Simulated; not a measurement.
# SiC: the cell at several levels of theory, part 2 of 4

Plane waves. The steps go on from the part before.

### 3 Relaxation with r2SCAN

Start: the result of step 2.

input.yaml reads:

```yaml
crystal:
  lattice:
    - [3.0918970554, 0.0, 0.0]
    - [-1.5459485277, 2.6776613958, 0.0]
    - [0.0, 0.0, 5.0740379584]
  atoms:
    - { symbol: Si, position: [0.3333333333, 0.6666666667, 0.0045779406] }
    - { symbol: Si, position: [0.6666666667, 0.3333333333, 0.5045779406] }
    - { symbol: C, position: [0.3333333333, 0.6666666667, 0.3804220594] }
    - { symbol: C, position: [0.6666666667, 0.3333333333, 0.8804220594] }
kpoints:
  mp_grid: { grid: [12, 12, 4] }
hamiltonian:
  xc: r2scan
scf:
  occupations: { method: fermi_dirac, width: 0.02 }
relax:
  f_tol: 0.005
  cell: {}
```

Started as:

```bash
dft run input.yaml --threads 2 --pin off --max-ram 4608MiB --backend cpu --events-out ev --progress --plain --runs-dir out
```

Standard output:

```text
Warning: RAYON_NUM_THREADS=2 ignored (pool sized by the plan → 2); use --threads N
Engine: dft, x86_64-unknown-linux-gnu
Pseudopotentials: kind: paw
Pseudopotential: Si, paw, valence charge 4, recommended cutoff 500 eV (meta_gga), Si.paw
Pseudopotential: C, paw, valence charge 4, recommended cutoff 500 eV (meta_gga), C.paw
Functional definition: r2SCAN
  parameter k0 = 0.174
  parameter k1 = 0.065
  parameter a1 = 4.9479
  exchange = r2scan_x(k0 = k0, k1 = k1, a1 = a1)
  correlation = r2scan_c
Crystal: 4 atoms, lattice volume = 42.008 Å³
Basis set: ecut = 500 eV, 1099 PW (Γ), exchange–correlation on 96×96×160 points (64 copies of the dense FFT grid, shifted against one another)
Bands: 12, of which v1, the nominal top of the filled ones, is band 8 counted from 1 (7 counted from 0)
Symmetry: 12 space group operations
Space group: P63mc (ITA 186), of the structure as read, at distance tolerance 3.5e-5 Å
k-points: 57 of 576 (time reversal used)
Non-local potential: Si, projectors of the file, l = 0: 2, l = 1: 2, l = 2: 2
Non-local potential: C, projectors of the file, l = 0: 2, l = 1: 2, l = 2: 1
PAW form: soft (Blöchl's): semilocal exchange-correlation on the pseudo side does not see the compensation charge
PAW frozen core: Si, regenerated for the run's functional (the file was generated under x = pbe(κ = 0.804, μ = 0.2195149727645171), c = pbe(β = 0.06672455060314922))
PAW frozen core: C, regenerated for the run's functional (the file was generated under x = pbe(κ = 0.804, μ = 0.2195149727645171), c = pbe(β = 0.06672455060314922))
PAW one-centre angular grid: Si, 302 points (default); XC on 160 Gauss nodes
PAW one-centre angular grid: C, 302 points (default); XC on 239 of its mesh's 2573 points in the sphere
Initial density: superposition of atomic densities (neutral atoms: chi_scale 0, normalization atom), corrected by the library's trained network
Initial wavefunctions: pseudopotential atomic-orbital guess
Functional: x = r2scan, c = r2scan; τ floored in thin density (d = 2e-4 eV/Å³)
SCF iter   1: F=—  HF=-1782.558623 eV  |F-HF|=—  |Δ(HF+E_count)|=         —  Δρ=5.83e-3  dr2=9.03e-3  dr2_τ=3.72e-1  ethr=1.77e-3  ⟨swp⟩=5.9  Hψ=4760  notcnv=0
preconditioner: auto → none  [insulator: Δε(μ)=2.645 eV  Ē_g=12.643 eV  σ=0.020 eV  W_gap=1.00  n_scr=2 (ndim 8)  ℏωp=22.9 eV  f_vac=0.000  D(μ)=0.00/eV (n_scr^D=0)  ε∞_Penn≈4.3]
SCF iter   2: F=—  HF=-1782.645066 eV  |F-HF|=—  |Δ(HF+E_count)|=   8.64e-2  Δρ=3.97e-3  dr2=3.58e-3  dr2_τ=6.38e-5  ethr=5.65e-5  ⟨swp⟩=3.0  Hψ=2010  notcnv=0
SCF iter   3: F=—  HF=-1782.644953 eV  |F-HF|=—  |Δ(HF+E_count)|=   1.12e-4  Δρ=1.32e-3  dr2=6.78e-4  dr2_τ=1.10e-5  ethr=2.24e-5  ⟨swp⟩=2.0  Hψ=1340  notcnv=0
SCF iter   4: F=—  HF=-1782.644983 eV  |F-HF|=—  |Δ(HF+E_count)|=   2.97e-5  Δρ=2.30e-4  dr2=1.36e-5  dr2_τ=3.95e-6  ethr=4.24e-6  ⟨swp⟩=2.0  Hψ=1158  notcnv=0
SCF iter   5: F=—  HF=-1782.644979 eV  |F-HF|=—  |Δ(HF+E_count)|=   3.68e-6  Δρ=7.13e-5  dr2=1.23e-6  dr2_τ=4.47e-8  ethr=8.51e-8  ⟨swp⟩=2.0  Hψ=1070  notcnv=0
SCF iter   6: F=-1782.644980 eV  HF=-1782.644980 eV  |F-HF|=1.63e-8  |Δ(HF+E_count)|=   4.84e-7  Δρ=1.82e-5  dr2=8.50e-8  dr2_τ=1.16e-9  ethr=6.25e-10  ⟨swp⟩=3.0  Hψ=2919  notcnv=0
SCF 1 converged in 6 iterations: F = -1782.644980 eV  dr2 = 8.50e-8
relax step   1: F+E_penalty+E_count = -1782.64497977 eV  Δ(F+E_penalty+E_count) = +0.000e0 eV  max|allowed force component| = 1.946e-3 eV/Å  Δτ_max = 0.0000 Å  P = -3.502 GPa  Ω = 42.008 Å³  (6 SCF iters, dr2 threshold 1.00e-7 eV, accepted)
Crystal: 4 atoms, lattice volume = 41.640 Å³
Initial density: handed on by an earlier stage of this run
Initial wavefunctions: those handed on with the density
iter 1 solved again at ethr=1.36e-5 eV; its pass at ethr=3.10e-3 eV (dr2=2.18e-3 eV) is discarded
SCF iter   1: F=—  HF=-1782.650852 eV  |F-HF|=—  |Δ(HF+E_count)|=         —  Δρ=1.97e-3  dr2=2.01e-3  dr2_τ=6.03e-4  ethr=1.36e-5  ⟨swp⟩=1.5  Hψ=4196  notcnv=0
automatic band count: iteration 1 solves 11 bands in place of 12: the levels show a gap, and the empty bands left out lie too high to hold charge; the band table lists the bands solved (type scf.n_extra_bands for more)
preconditioner: auto → none  [insulator: Δε(μ)=2.682 eV  Ē_g=12.187 eV  σ=0.020 eV  W_gap=1.00  n_scr=2 (ndim 8)  ℏωp=23.0 eV  f_vac=0.000  D(μ)=0.00/eV (n_scr^D=0)  ε∞_Penn≈4.6]
SCF iter   2: F=—  HF=-1782.650870 eV  |F-HF|=—  |Δ(HF+E_count)|=   1.73e-5  Δρ=3.79e-4  dr2=4.67e-5  dr2_τ=4.26e-5  ethr=1.26e-5  ⟨swp⟩=2.0  Hψ=1228  notcnv=0
SCF iter   3: F=—  HF=-1782.650883 eV  |F-HF|=—  |Δ(HF+E_count)|=   1.31e-5  Δρ=1.68e-4  dr2=1.02e-5  dr2_τ=2.63e-7  ethr=2.92e-7  ⟨swp⟩=2.0  Hψ=1066  notcnv=0
SCF iter   4: F=-1782.650884 eV  HF=-1782.650884 eV  |F-HF|=1.11e-7  |Δ(HF+E_count)|=   1.31e-6  Δρ=2.47e-5  dr2=2.07e-7  dr2_τ=1.19e-8  ethr=2.50e-9  ⟨swp⟩=3.0  Hψ=2845  notcnv=0
SCF 2 converged in 4 iterations: F = -1782.650884 eV  dr2 = 2.07e-7
relax step   2: F+E_penalty+E_count = -1782.65088407 eV  Δ(F+E_penalty+E_count) = -5.904e-3 eV  max|allowed force component| = 6.732e-3 eV/Å  Δτ_max = 0.0003 Å  P = -1.582 GPa  Ω = 41.640 Å³  energy of the carried Pulay correction = +4.518e-5 eV  (4 SCF iters, dr2 threshold 4.00e-7 eV, accepted)
Crystal: 4 atoms, lattice volume = 41.339 Å³
iter 1 solved again at ethr=9.37e-6 eV; its pass at ethr=3.10e-3 eV (dr2=1.50e-3 eV) is discarded
SCF iter   1: F=—  HF=-1782.652342 eV  |F-HF|=—  |Δ(HF+E_count)|=         —  Δρ=1.64e-3  dr2=1.38e-3  dr2_τ=4.15e-4  ethr=9.37e-6  ⟨swp⟩=1.1  Hψ=4162  notcnv=0
automatic band count: iteration 1 solves 11 bands in place of 12: the levels show a gap, and the empty bands left out lie too high to hold charge; the band table lists the bands solved (type scf.n_extra_bands for more)
preconditioner: auto → none  [insulator: Δε(μ)=2.675 eV  Ē_g=12.236 eV  σ=0.020 eV  W_gap=1.00  n_scr=2 (ndim 8)  ℏωp=23.1 eV  f_vac=0.000  D(μ)=0.00/eV (n_scr^D=0)  ε∞_Penn≈4.6]
SCF iter   2: F=—  HF=-1782.652359 eV  |F-HF|=—  |Δ(HF+E_count)|=   1.71e-5  Δρ=3.21e-4  dr2=3.24e-5  dr2_τ=2.91e-5  ethr=8.64e-6  ⟨swp⟩=2.0  Hψ=1225  notcnv=0
SCF iter   3: F=—  HF=-1782.652369 eV  |F-HF|=—  |Δ(HF+E_count)|=   1.05e-5  Δρ=1.44e-4  dr2=7.14e-6  dr2_τ=1.81e-7  ethr=2.02e-7  ⟨swp⟩=2.0  Hψ=1055  notcnv=0
SCF iter   4: F=-1782.652371 eV  HF=-1782.652371 eV  |F-HF|=7.28e-8  |Δ(HF+E_count)|=   1.29e-6  Δρ=2.05e-5  dr2=1.40e-7  dr2_τ=8.09e-9  ethr=2.50e-9  ⟨swp⟩=3.0  Hψ=2816  notcnv=0
SCF 3 converged in 4 iterations: F = -1782.652371 eV  dr2 = 1.40e-7
relax step   3: F+E_penalty+E_count = -1782.65237052 eV  Δ(F+E_penalty+E_count) = -1.486e-3 eV  max|allowed force component| = 4.897e-4 eV/Å  Δτ_max = 0.0003 Å  P = +0.044 GPa  Ω = 41.339 Å³  energy of the carried Pulay correction = +8.236e-5 eV  (4 SCF iters, dr2 threshold 4.00e-7 eV, accepted)
Crystal: 4 atoms, lattice volume = 41.346 Å³
iter 1 solved again at ethr=2.85e-8 eV; its pass at ethr=3.10e-3 eV (dr2=4.57e-6 eV) is discarded
SCF iter   1: F=—  HF=-1782.652379 eV  |F-HF|=—  |Δ(HF+E_count)|=         —  Δρ=1.17e-4  dr2=4.97e-6  dr2_τ=1.46e-6  ethr=2.85e-8  ⟨swp⟩=2.2  Hψ=4582  notcnv=0
automatic band count: iteration 1 solves 11 bands in place of 12: the levels show a gap, and the empty bands left out lie too high to hold charge; the band table lists the bands solved (type scf.n_extra_bands for more)
preconditioner: auto → none  [insulator: Δε(μ)=2.650 eV  Ē_g=12.224 eV  σ=0.020 eV  W_gap=1.00  n_scr=2 (ndim 8)  ℏωp=23.1 eV  f_vac=0.000  D(μ)=0.00/eV (n_scr^D=0)  ε∞_Penn≈4.6]
SCF iter   2: F=—  HF=-1782.652378 eV  |F-HF|=—  |Δ(HF+E_count)|=   4.20e-7  Δρ=4.49e-5  dr2=5.09e-7  dr2_τ=5.06e-8  ethr=2.85e-8  ⟨swp⟩=2.5  Hψ=1064  notcnv=0
SCF iter   3: F=-1782.652378 eV  HF=-1782.652378 eV  |F-HF|=8.02e-9  |Δ(HF+E_count)|=   1.27e-8  Δρ=1.38e-5  dr2=3.92e-8  dr2_τ=7.54e-9  ethr=7.16e-10  ⟨swp⟩=4.9  Hψ=2431  notcnv=0
SCF 4 converged in 3 iterations: F = -1782.652378 eV  dr2 = 3.92e-8
relax step   4: F+E_penalty+E_count = -1782.65237815 eV  Δ(F+E_penalty+E_count) = -7.625e-6 eV  max|allowed force component| = 2.418e-3 eV/Å  Δτ_max = 0.0003 Å  P = +0.008 GPa  Ω = 41.346 Å³  energy of the carried Pulay correction = +8.156e-5 eV  (3 SCF iters, dr2 threshold 1.15e-7 eV, accepted)
Crystal: 4 atoms, lattice volume = 41.348 Å³
iter 1 solved again at ethr=1.46e-9 eV; its pass at ethr=3.10e-3 eV (dr2=2.33e-7 eV) is discarded
SCF iter   1: F=—  HF=-1782.652381 eV  |F-HF|=—  |Δ(HF+E_count)|=         —  Δρ=2.49e-5  dr2=2.66e-7  dr2_τ=2.74e-7  ethr=1.46e-9  ⟨swp⟩=2.1  Hψ=4646  notcnv=0
automatic band count: iteration 1 solves 11 bands in place of 12: the levels show a gap, and the empty bands left out lie too high to hold charge; the band table lists the bands solved (type scf.n_extra_bands for more)
preconditioner: auto → none  [insulator: Δε(μ)=2.652 eV  Ē_g=12.224 eV  σ=0.020 eV  W_gap=1.00  n_scr=2 (ndim 8)  ℏωp=23.1 eV  f_vac=0.000  D(μ)=0.00/eV (n_scr^D=0)  ε∞_Penn≈4.6]
SCF iter   2: F=—  HF=-1782.652381 eV  |F-HF|=—  |Δ(HF+E_count)|=   4.43e-9  Δρ=9.83e-6  dr2=3.32e-8  dr2_τ=1.29e-9  ethr=1.46e-9  ⟨swp⟩=2.5  Hψ=1100  notcnv=0
SCF iter   3: F=-1782.652381 eV  HF=-1782.652381 eV  |F-HF|=4.60e-10  |Δ(HF+E_count)|=   3.21e-9  Δρ=2.44e-6  dr2=1.91e-9  dr2_τ=5.01e-10  ethr=8.63e-11  ⟨swp⟩=4.7  Hψ=2348  notcnv=0
SCF 5 converged in 3 iterations: F = -1782.652381 eV  dr2 = 1.91e-9
relax step   5: F+E_penalty+E_count = -1782.65238133 eV  Δ(F+E_penalty+E_count) = -3.184e-6 eV  max|allowed force component| = 1.517e-4 eV/Å  Δτ_max = 0.0001 Å  P = -0.001 GPa  Ω = 41.348 Å³  energy of the carried Pulay correction = +8.137e-5 eV  (3 SCF iters, dr2 threshold 1.38e-8 eV, accepted)
Initial wavefunctions: pseudopotential atomic-orbital guess (no wavefunctions were taken with the density)
iter 1 solved again at ethr=4.24e-8 eV; its pass at ethr=3.10e-3 eV (dr2=6.79e-6 eV) is discarded
SCF iter   1: F=—  HF=-1782.652296 eV  |F-HF|=—  |Δ(HF+E_count)|=         —  Δρ=1.51e-5  dr2=9.52e-9  dr2_τ=2.25e-8  ethr=4.24e-8  ⟨swp⟩=3.3  Hψ=6747  notcnv=0
preconditioner: auto → none  [insulator: Δε(μ)=2.653 eV  Ē_g=12.756 eV  σ=0.020 eV  W_gap=1.00  n_scr=2 (ndim 8)  ℏωp=23.1 eV  f_vac=0.000  D(μ)=0.00/eV (n_scr^D=0)  ε∞_Penn≈4.3]
SCF iter   2: F=—  HF=-1782.652296 eV  |F-HF|=—  |Δ(HF+E_count)|=   7.66e-8  Δρ=7.77e-6  dr2=2.39e-9  dr2_τ=1.83e-9  ethr=5.95e-11  ⟨swp⟩=2.1  Hψ=1165  notcnv=0
SCF iter   3: F=-1782.652296 eV  HF=-1782.652296 eV  |F-HF|=4.59e-11  |Δ(HF+E_count)|=   1.89e-8  Δρ=3.14e-7  dr2=2.02e-11  dr2_τ=5.53e-12  ethr=1.00e-12  ⟨swp⟩=3.9  Hψ=3143  notcnv=0
SCF 6 converged in 3 iterations: F = -1782.652296 eV  dr2 = 2.02e-11
relax step   6: F+E_penalty+E_count = -1782.65229584 eV  Δ(F+E_penalty+E_count) = +8.549e-5 eV  max|allowed force component| = 1.419e-4 eV/Å  Δτ_max = 0.0000 Å  P = +0.002 GPa  Ω = 41.348 Å³  stress off target by 2.73e-3 GPa  SCF on the basis re-selected at this cell (its energy is not comparable with the rows above)  (3 SCF iters)
basis re-selected at this cell: Δ(F+E_penalty+E_count) = +8.549e-5 eV, ΔP = +0.003 GPa vs the last step (what re-selecting the basis moved, of the pressure what is left beyond the Pulay correction that the steps carried, after the strain that the cell walked since its last selection, with what the two solves' SCF thresholds leave and, on support functions, any second-order correction that the steps lacked; it is no measure of the basis error at this ecutwfc). This SCF's stress stands 2.73e-3 GPa from its target on what of the cell is left free (relax.cell.stress_tol is 5.00e-2 GPa) and its largest allowed force component is 1.42e-4 eV/Å (relax.f_tol is 5.00e-3 eV/Å): within both
SCF converged after 3 iterations
Free energy (F): -1782.652296 eV
Harris-Foulkes:  -1782.652296 eV  (|F-HF|=4.59e-11)
Internal energy: -1782.652296 eV  (E = F + TS)
E sigma→0 (E₀):  -1782.652296 eV
Fermi energy:    10.852208 eV
--- Per-component energies (eV) ---
  E_band       = 51.171460
  E_kinetic    = 272.219966
  E_local      = -208.959820  (includes V_loc(G=0)·N_el)
  E_nonlocal   = 100.683569
  E_hartree    = 65.867597
  E_xc         = -202.782946
  E_vxc        = -237.377575  (∫ρ·V_xc dr)
  E_paw        = -1240.568055  (= ΣΔE_a)
  E_vpaw       = -18.272398  (= ΣTr[D̂ρ^β])
  E_aug_tail   = 0.000016  (compensation charges beyond the density's cutoff)
  E_vtau       = 11.142483  (kinetic-family band-sum trace: ∫τ·v_τ [+ j·A + Jᵃ·Aᵃ] dr)
  E_ewald      = -568.910210
  E_core_change = -0.202413  (= ΣΔE_core)
  E_smearing   = -0.000000  (= −TS)
  E_closure    = -0.000000  (closes the sum)
  Σ components = -1782.652296   (vs F -1782.652296, Δ=0.00e0)
--- Forces (eV/Å), atoms counted from 1 ---
  atom   1  Si    -0.00000000     0.00000000     0.00014438
  atom   2  Si     0.00000000    -0.00000000     0.00014438
  atom   3  C     -0.00000000    -0.00000000    -0.00013950
  atom   4  C      0.00000000     0.00000000    -0.00013950
  max |Σ_I F_I| component: 9.76e-6 eV/Å
--- Stress (GPa, compression-positive) ---
        0.002731      -0.000000       0.000000
       -0.000000       0.002731       0.000000
        0.000000       0.000000       0.000517
  P = ⅓ Tr σ = 0.0020 GPa (0.020 kbar)
--- Relaxed structure (5 steps of the walk, 5 accepted, 1 SCFs on fresh bases) ---
  F+E_penalty+E_count = -1782.65229584 eV   max|allowed force component| = 1.419e-4 eV/Å   (the final SCF, on the basis selected at the relaxed cell)
  cell:  # Å, volume = 41.3476 Å³
    - [3.075356547116859, 0.0, 1.4274890985306622e-35]
    - [-1.5376782735584296, 2.663336895497995, -7.983322121825099e-34]
    - [0.0, -1.4992755562453556e-33, 5.048109535630949]
  atoms:
    - { symbol: Si, position: [0.3333333333333333, 0.6666666666666666, 0.00459195510989551] }
    - { symbol: Si, position: [0.6666666666666666, 0.3333333333333333, 0.5045919551098956] }
    - { symbol: C, position: [0.3333333333333333, 0.6666666666666666, 0.3804080448901045] }
    - { symbol: C, position: [0.6666666666666666, 0.3333333333333333, 0.8804080448901044] }
```

Run time: 13 s. Hardware: 2 threads of Intel Xeon Platinum 8375C at 2.90GHz (Ice Lake), shared host; peak memory 0.52 GiB.

The steps:

```tsv
step	energy change (meV/atom)	largest force (eV/Å)	pressure (GPa)	volume (Å³/atom)
1	0.0	0.0019	-3.50	10.502
2	-1.5	0.0067	-1.58	10.410
3	-1.8	0.0005	0.04	10.335
4	-1.8	0.0024	0.01	10.337
5	-1.9	0.0002	0.00	10.337
6	-1.8	0.0001	0.00	10.337
```

The table lists every geometry solved, with passes on a fresh basis, whose energies don't compare exactly with the rows above.

|  | before | after | change |
| --- | --- | --- | --- |
| a (Å) | 3.092 | 3.075 | -0.53 % |
| c (Å) | 5.074 | 5.048 | -0.51 % |
| volume (Å³/atom) | 10.502 | 10.337 | -1.57 % |
| shortest distance (Å) | 1.893 | 1.883 | -0.53 % |
| space group | P6_3mc | P6_3mc | same |

### 4 Relaxation with PBEsol

The cell of step 2 is the starting point.

input.yaml: that of step 3 with these lines changed.

```diff
@@ -13,3 +13,3 @@
 hamiltonian:
-  xc: r2scan
+  xc: pbesol
 scf:
```

Started as:

```bash
dft run input.yaml --threads 2 --pin off --max-ram 4608MiB --backend cpu --events-out ev --progress --plain --runs-dir out
```

Standard output (excerpt; [...] marks lines left out):

```text
Warning: RAYON_NUM_THREADS=2 ignored (pool sized by the plan → 2); use --threads N
[...]
[... 3 set-up lines as earlier in the session ...]
Functional definition: PBEsol
[...]
Crystal: 4 atoms, lattice volume = 42.008 Å³
[...]
    - [3.0759922193341507, -1.1419912788245297e-34, -5.709956394122649e-35]
    - [-1.5379961096670753, 2.663887403786649, -2.4342341907902494e-34]
    - [0.0, -6.090806947246758e-34, 5.047574950456367]
  atoms:
    - { symbol: Si, position: [0.33333333333333337, 0.6666666666666667, 0.004582324521729121] }
    - { symbol: Si, position: [0.6666666666666667, 0.33333333333333337, 0.5045823245217291] }
    - { symbol: C, position: [0.33333333333333337, 0.6666666666666667, 0.3804176754782709] }
    - { symbol: C, position: [0.6666666666666667, 0.33333333333333337, 0.880417675478271] }
```

It took 6.3 s on 2 threads of Intel Xeon Platinum 8375C at 2.90GHz (Ice Lake), shared host; peak memory 0.41 GiB.

Ionic steps:

```tsv
step	energy change (meV/atom)	largest force (eV/Å)	pressure (GPa)	volume (Å³/atom)
1	0.0	0.0015	-3.35	10.502
2	-1.5	0.0023	-1.54	10.414
3	-2.0	0.0007	0.03	10.341
4	-2.0	0.0005	0.00	10.342
5	-1.7	0.0005	-0.05	10.342
6	-1.7	0.0001	0.00	10.340
7	-1.7	0.0002	0.00	10.340
```

Step 5 solves the same cell on a plane-wave basis chosen anew, so the energy can jump there without a move.

The table lists every geometry solved, with passes on a fresh basis, whose energies don't compare exactly with the rows above.

|  | before | after | change |
| --- | --- | --- | --- |
| a (Å) | 3.092 | 3.076 | -0.51 % |
| c (Å) | 5.074 | 5.048 | -0.52 % |
| volume (Å³/atom) | 10.502 | 10.340 | -1.54 % |
| shortest distance (Å) | 1.893 | 1.883 | -0.51 % |
| space group | P6_3mc | P6_3mc | same |

(Continued in part 3 of 4.)
